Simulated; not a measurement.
**CH2O: vertical and adiabatic energies of changing the electron count, by script**

A script is to give vertical and adiabatic energies of changing the electron count; the system is CH2O.

Computed with an electronic-structure code through its Python package. Level of theory: r2SCAN/cc-pVDZ.

**The experiment to reproduce.**

Formaldehyde is a planar molecule in its electronic ground state, X̃ ¹A₁. The ground-state rotational constants from earlier work, based on microwave frequencies and combination differences, are A″ = 281970.572 ± 0.024 MHz, B″ = 38836.0455 ± 0.0013 MHz and C″ = 34002.2034 ± 0.0012 MHz, as quoted in [1]. A fit to the Doppler-limited ultraviolet 2₀¹4₀³ band of the vapour at 293 K and 50 Pa gives 281970.85 ± 0.27, 38836.53 ± 0.27 and 34002.67 ± 0.16 MHz [1]. The two sets differ by less than 0.5 MHz, though for C″ this is about three times the fit uncertainty; the earlier set is the more precise. All these constants include zero-point motion. Those of the equilibrium structure are higher, by roughly 1 % for A and less for B and C.

The near-ultraviolet absorption leads to the Ã ¹A₂ state, which is pyramidal at equilibrium. Laser absorption at 293 K places the origin of the 2₀¹4₀³ band at 30340.08 cm⁻¹ and that of the 2₀²4₀¹ band at 919120592 ± 48 MHz, where the uncertainty is that of the fit only and the absolute accuracy is about 600 MHz [1]. Both upper levels carry quanta of C=O stretching and out-of-plane bending, so neither origin is a vertical or a 0–0 excitation energy. The upper-state constants A′, B′ and C′ are 246402.8 ± 4.0, 33158.0 ± 1.9 and 30268.8 ± 2.3 MHz for the level 2¹4³, and 259111.6 ± 4.3, 32952.3 ± 3.3 and 29764.4 ± 3.9 MHz for 2²4¹ [1]. Data at the high-wavenumber end were excluded from the 2₀¹4₀³ fit because line positions there were strongly perturbed [1].

Dual-comb spectroscopy of the vapour, at a resolution of 50 GHz, identified individual rovibronic transitions at 873.8, 874.6 and 875.4 THz (each ± 0.1 THz) in the 4₀³ band, and at 884.5 ± 0.2, 885.3 ± 0.2 and 886.2 ± 0.1 THz in the 2₀¹4₀¹ band [2]. These are not band maxima.

Photoionization of the gas, made by pyrolysis of paraformaldehyde, gives an appearance energy of 10.88 ± 0.04 eV for H₂CO⁺, from a linear extrapolation at threshold [3]. The source finds it in excellent agreement with the literature ionization energy [3].

The vibrational frequencies come from molecules in cold solids. In an argon matrix at 11 K, formaldehyde from irradiated methanol ice has its C=O stretch at 1742.1 cm⁻¹ and its CH₂ scissoring mode at 1499.1 cm⁻¹ [5]. Formaldehyde ice at 15 K absorbs near 1727 cm⁻¹ and at 1499 and 1253 cm⁻¹ [4]; the last band is probably the CH₂ rock. Formaldehyde formed from OCS and hydrogen atoms on amorphous water ice at 10 K has bands at 1720 and 1500 cm⁻¹ [6]. The C=O stretch is thus 15 to 22 cm⁻¹ lower in the ices than in argon, presumably through stronger intermolecular interactions, while the scissoring mode hardly moves. For the C=O stretch, the argon value is the closest of these to the free molecule. Harmonic frequencies for both modes lie higher than the observed fundamentals, by roughly 30 cm⁻¹, because of anharmonicity.

Sources

[1] "Spectroscopy of formaldehyde in the 30140-30790cm^-1 range" (2008, arXiv:0804.0207)
[2] "Broadband near-ultraviolet dual comb spectroscopy" (2023, arXiv:2312.07038)
[3] "Experimental Characterization of the Isomer-Selective Generation of the Astrochemically Relevant Hydroxymethylene Radical Cation (HCOH•+/DCOH•+)" (2024, doi:10.1021/acs.jpclett.4c02374)
[4] "H-atom addition and abstraction reactions in mixed CO, H2CO and CH3OH ices: an extended view on complex organic molecule formation" (2016, arXiv:1606.01049)
[5] "VIZSLA -- Versatile Ice Zigzag Sublimation Setup for Laboratory Astrochemistry" (2021, arXiv:2107.00445)
[6] "Successive H-atom addition to solid OCS on compact amorphous solid water" (2021, arXiv:2109.02296)

The values used for the comparison:

From “Experimental Characterization of the Isomer-Selective Generation of the Astrochemically Relevant Hydroxymethylene Radical Cation (HCOH•+/DCOH•+)”, 2024, pmc:11533223, for the gas of CH2O: ionisation energy 10.88 ± 0.04 eV.

From a printed reference work, monograph, original work of 1980, for the gas of CH2O: rotational constant 281971 MHz.

How close the calculation comes is told below.

## (1) Starting point

Bond lengths: C1–O2 1.225 Å, C1–H3 1.102 Å, C1–H4 1.102 Å. Angles: O2–C1–H3 122.2°, O2–C1–H4 122.2°, H3–C1–H4 115.5°.

The script holds or builds the structure itself.

## (2) The script

The input, adiabatic_ch2o.py:

```python
"""Vertical and adiabatic ionisation of CH2O."""

import itertools

import dft
from ase.data import atomic_numbers, covalent_radii
import numpy as np


def main() -> None:
    geometry_ang = [
        ("C", (-0.0121, 0.0022, 0.0)),
        ("O", (1.1926, -0.2176, -0.0042)),
        ("H", (-0.7575, -0.809, 0.0012)),
        ("H", (-0.4229, 1.0245, 0.003)),
    ]
    ch2o = dft.Crystal.molecule()
    for symbol, xyz in geometry_ang:
        ch2o = ch2o.atom(symbol, xyz)

    model = (
        ch2o.calculation()
        .basis(gaussian="cc-pVDZ")
        .functional("r2scan")
    )
    symbols = [site.symbol for site in ch2o.cartesian_sites]
    start = np.array([site.position_ang for site in ch2o.cartesian_sites], dtype=float)
    report = model.relax(force_tolerance=0.01).run().report
    end = np.array(report["positions_ang"])

    minimum = dft.Crystal.molecule()
    for symbol, place in zip(symbols, end):
        minimum = minimum.atom(symbol, place.tolist())
    ion = (
        minimum.calculation()
        .basis(gaussian="cc-pVDZ")  # the orbital basis, by name
        .functional("r2scan")
        .charge(1)
        .spin("collinear", total=1)  # spin-polarised run
    )
    vertical = ion.run().report
    settled = ion.relax(force_tolerance=0.01, max_steps=80).run().report
    print(f"vertical ionisation energy   {vertical['free_energy_ev'] - report['free_energy_ev']:.3f} eV")
    print(f"adiabatic, no zero point     {settled['free_energy_ev'] - report['free_energy_ev']:.3f} eV")
    print(f"relaxation energy of the ion {vertical['free_energy_ev'] - settled['free_energy_ev']:.3f} eV")
    ionised = np.array(settled["positions_ang"])
    # pairs closer than 1.2 times the sum of covalent radii, before or after
    radius = [covalent_radii[atomic_numbers[s]] for s in symbols]
    span = lambda where, i, j: np.linalg.norm(where[i] - where[j])
    bonded = [(i, j) for i, j in itertools.combinations(range(len(symbols)), 2) if min(span(end, i, j), span(ionised, i, j)) < 1.2 * (radius[i] + radius[j])]
    print("pair        before    after (A)")
    for i, j in bonded:
        print(f"{symbols[i]}{i}-{symbols[j]}{j}".ljust(10), f"{span(end, i, j):8.4f} {span(ionised, i, j):8.4f}")
    for first, second in list(itertools.combinations(bonded, 2)):
        shared = set(first) & set(second)
        if shared and symbols[(j := shared.pop())] != "H":
            i, k = sorted((set(first) | set(second)) - {j})
            u, v = ionised[i] - ionised[j], ionised[k] - ionised[j]
            angle = np.degrees(np.arccos(np.clip(u @ v / np.linalg.norm(u) / np.linalg.norm(v), -1, 1)))
            print(f"final angle {symbols[i]}{i}-{symbols[j]}{j}-{symbols[k]}{k}: {angle:.2f} deg")


if __name__ == "__main__":
    main()
```

## (3) The input behind the calls

The engine receives this input (first run):

```yaml
crystal:
  periodic: [false, false, false]
  atoms:
    - { symbol: C, position_ang: [-0.0121, 0.0022, 0.0] }
    - { symbol: O, position_ang: [1.1926, -0.2176, -0.0042] }
    - { symbol: H, position_ang: [-0.7575, -0.809, 0.0012] }
    - { symbol: H, position_ang: [-0.4229, 1.0245, 0.003] }
basis:
  gaussian:
    orbitals: cc-pVDZ
hamiltonian:
  xc: r2scan
relax:
  f_tol: 0.01
```

## (4) Launch

Launch:

```sh
> python adiabatic_ch2o.py
```

Output:

```text
vertical ionisation energy   10.528 eV
adiabatic, no zero point     10.507 eV
relaxation energy of the ion 0.021 eV
pair        before    after (A)
C0-O1        1.2047   1.1932
C0-H2        1.1223   1.1297
C0-H3        1.1223   1.1297
final angle O1-C0-H2: 120.13 deg
final angle O1-C0-H3: 120.13 deg
final angle H2-C0-H3: 119.73 deg
```

It took 20 s on 1 thread of Arm Neoverse V1, shared host; peak memory 0.19 GiB.

## (5) What changed from run to run

The engine's inputs for the other runs:

Run 2, against run 1:

```diff
@@ -4,4 +4,4 @@
-    - { symbol: C, position_ang: [-0.0121, 0.0022, 0.0] }
-    - { symbol: O, position_ang: [1.1926, -0.2176, -0.0042] }
-    - { symbol: H, position_ang: [-0.7575, -0.809, 0.0012] }
-    - { symbol: H, position_ang: [-0.4229, 1.0245, 0.003] }
+    - { symbol: C, position_ang: [0.0001681178652568574, -1.8080139527685537e-06, -1.7357443953814354e-06] }
+    - { symbol: O, position_ang: [1.1853358021574485, -0.21628319278348462, -0.0045456769454182665] }
+    - { symbol: H, position_ang: [-0.7626707366297086, -0.8231648002097549, 0.0013605964922077942] }
+    - { symbol: H, position_ang: [-0.42273318339299665, 1.0395498010071924, 0.0031868161976058543] }
@@ -13,2 +13,4 @@
-relax:
-  f_tol: 0.01
+magnetization:
+  spin_polarized: true
+  initial_magnetization: 1.0
+total_charge: 1.0
```

Run 3, against run 1:

```diff
@@ -4,4 +4,4 @@
-    - { symbol: C, position_ang: [-0.0121, 0.0022, 0.0] }
-    - { symbol: O, position_ang: [1.1926, -0.2176, -0.0042] }
-    - { symbol: H, position_ang: [-0.7575, -0.809, 0.0012] }
-    - { symbol: H, position_ang: [-0.4229, 1.0245, 0.003] }
+    - { symbol: C, position_ang: [0.0001681178652568574, -1.8080139527685537e-06, -1.7357443953814354e-06] }
+    - { symbol: O, position_ang: [1.1853358021574485, -0.21628319278348462, -0.0045456769454182665] }
+    - { symbol: H, position_ang: [-0.7626707366297086, -0.8231648002097549, 0.0013605964922077942] }
+    - { symbol: H, position_ang: [-0.42273318339299665, 1.0395498010071924, 0.0031868161976058543] }
@@ -12,0 +13,4 @@
+magnetization:
+  spin_polarized: true
+  initial_magnetization: 1.0
+total_charge: 1.0
@@ -14,0 +19 @@
+  max_steps: 80
```

## (6) The engine's runs

One row for each of the 3 runs:

| run | kind of run | system | unpaired or total moment | energy (eV) | <S²> | SCF cycles in all | CPU time (s) |
| --- | --- | --- | --- | --- | --- | --- | --- |
| 1 | relaxation | CH2O | not set | -3114.1562 | 0.00 | 61 | 7 |
| 2 | single point | CH2O, charge +1 | 1 | -3103.6282 | 0.76 | 18 | 1.8 |
| 3 | relaxation | CH2O, charge +1 | 1 | -3103.6494 | 0.76 | 67 | 10 |

Totals carry meaning only in balanced differences at one level of theory.

## (7) Path of the relaxation of run 1

The steps of the relaxation:

| step | E - E(step 1) (eV) | largest force component (eV/Å) |
| --- | --- | --- |
| 1 | 0.0000 | 1.9570 |
| 2 | -0.0228 | 0.6243 |
| 3 | 0.2958 | 3.2931 |
| 4 | -0.0253 | 0.1371 |
| 5 | -0.0258 | 0.0732 |
| 6 | -0.0258 | 0.0017 |

Step 1 is the start. Step 3 was tried and not accepted.

Before: Bond lengths: C1–O2 1.225 Å, C1–H3 1.102 Å, C1–H4 1.102 Å. Angles: O2–C1–H3 122.2°, O2–C1–H4 122.2°, H3–C1–H4 115.5°.

After: Bond lengths: C1–O2 1.205 Å, C1–H3 1.122 Å, C1–H4 1.122 Å. Angles: O2–C1–H3 122.5°, O2–C1–H4 122.5°, H3–C1–H4 115.0°.

## (8) How the relaxation of run 3 went

The steps of the relaxation:

| step | E - E(step 1) (eV) | largest force component (eV/Å) |
| --- | --- | --- |
| 1 | 0.0000 | 1.0946 |
| 2 | -0.0173 | 0.2157 |
| 3 | -0.0209 | 0.1660 |
| 4 | -0.0212 | 0.0651 |
| 5 | -0.0212 | 0.0008 |

Step 1 is the start.

Before: Bond lengths: C1–O2 1.205 Å, C1–H3 1.122 Å, C1–H4 1.122 Å. Angles: O2–C1–H3 122.5°, O2–C1–H4 122.5°, H3–C1–H4 115.0°.

After: Bond lengths: C1–O2 1.193 Å, C1–H3 1.130 Å, C1–H4 1.130 Å. Angles: O2–C1–H3 120.1°, O2–C1–H4 120.1°, H3–C1–H4 119.7°.

## (9) Outcome

| quantity | value |
| --- | --- |
| vertical ionisation energy | 10.528 eV |
| adiabatic ionisation energy, no zero point | 10.507 eV |
| runs compared | 3 |

**Reading.** The ionisation energy is a difference of two total energies at the neutral geometry; letting the ion relax lowers it by 0.02 eV. Measured ionisation energy of CH2O: 10.88 eV (“Experimental Characterization of the Isomer-Selective Generation of the Astrochemically Relevant Hydroxymethylene Radical Cation (HCOH•+/DCOH•+)”, 2024, pmc:11533223). This calculation gives 10.51 eV (-3.4 %). The dearest, run 3, took some 5.8 times as long as run 2. The relaxed geometry gives a rotational constant A of 279730 MHz for the commonest isotopes; measured is 281971 MHz (a printed reference work, monograph, original work of 1980), a miss of -0.8 %. Ground-state constants hold zero-point motion. Run 1: The relaxation took 4 moves; the largest shift is 0.015 Å. Run 3: The relaxation took 4 moves; the largest shift is 0.037 Å. The energies are electronic: no zero-point or thermal terms, and the basis set is short of its limit. The product may relax into another structure. Each relaxation finds its nearest minimum, which needn't be the lowest.
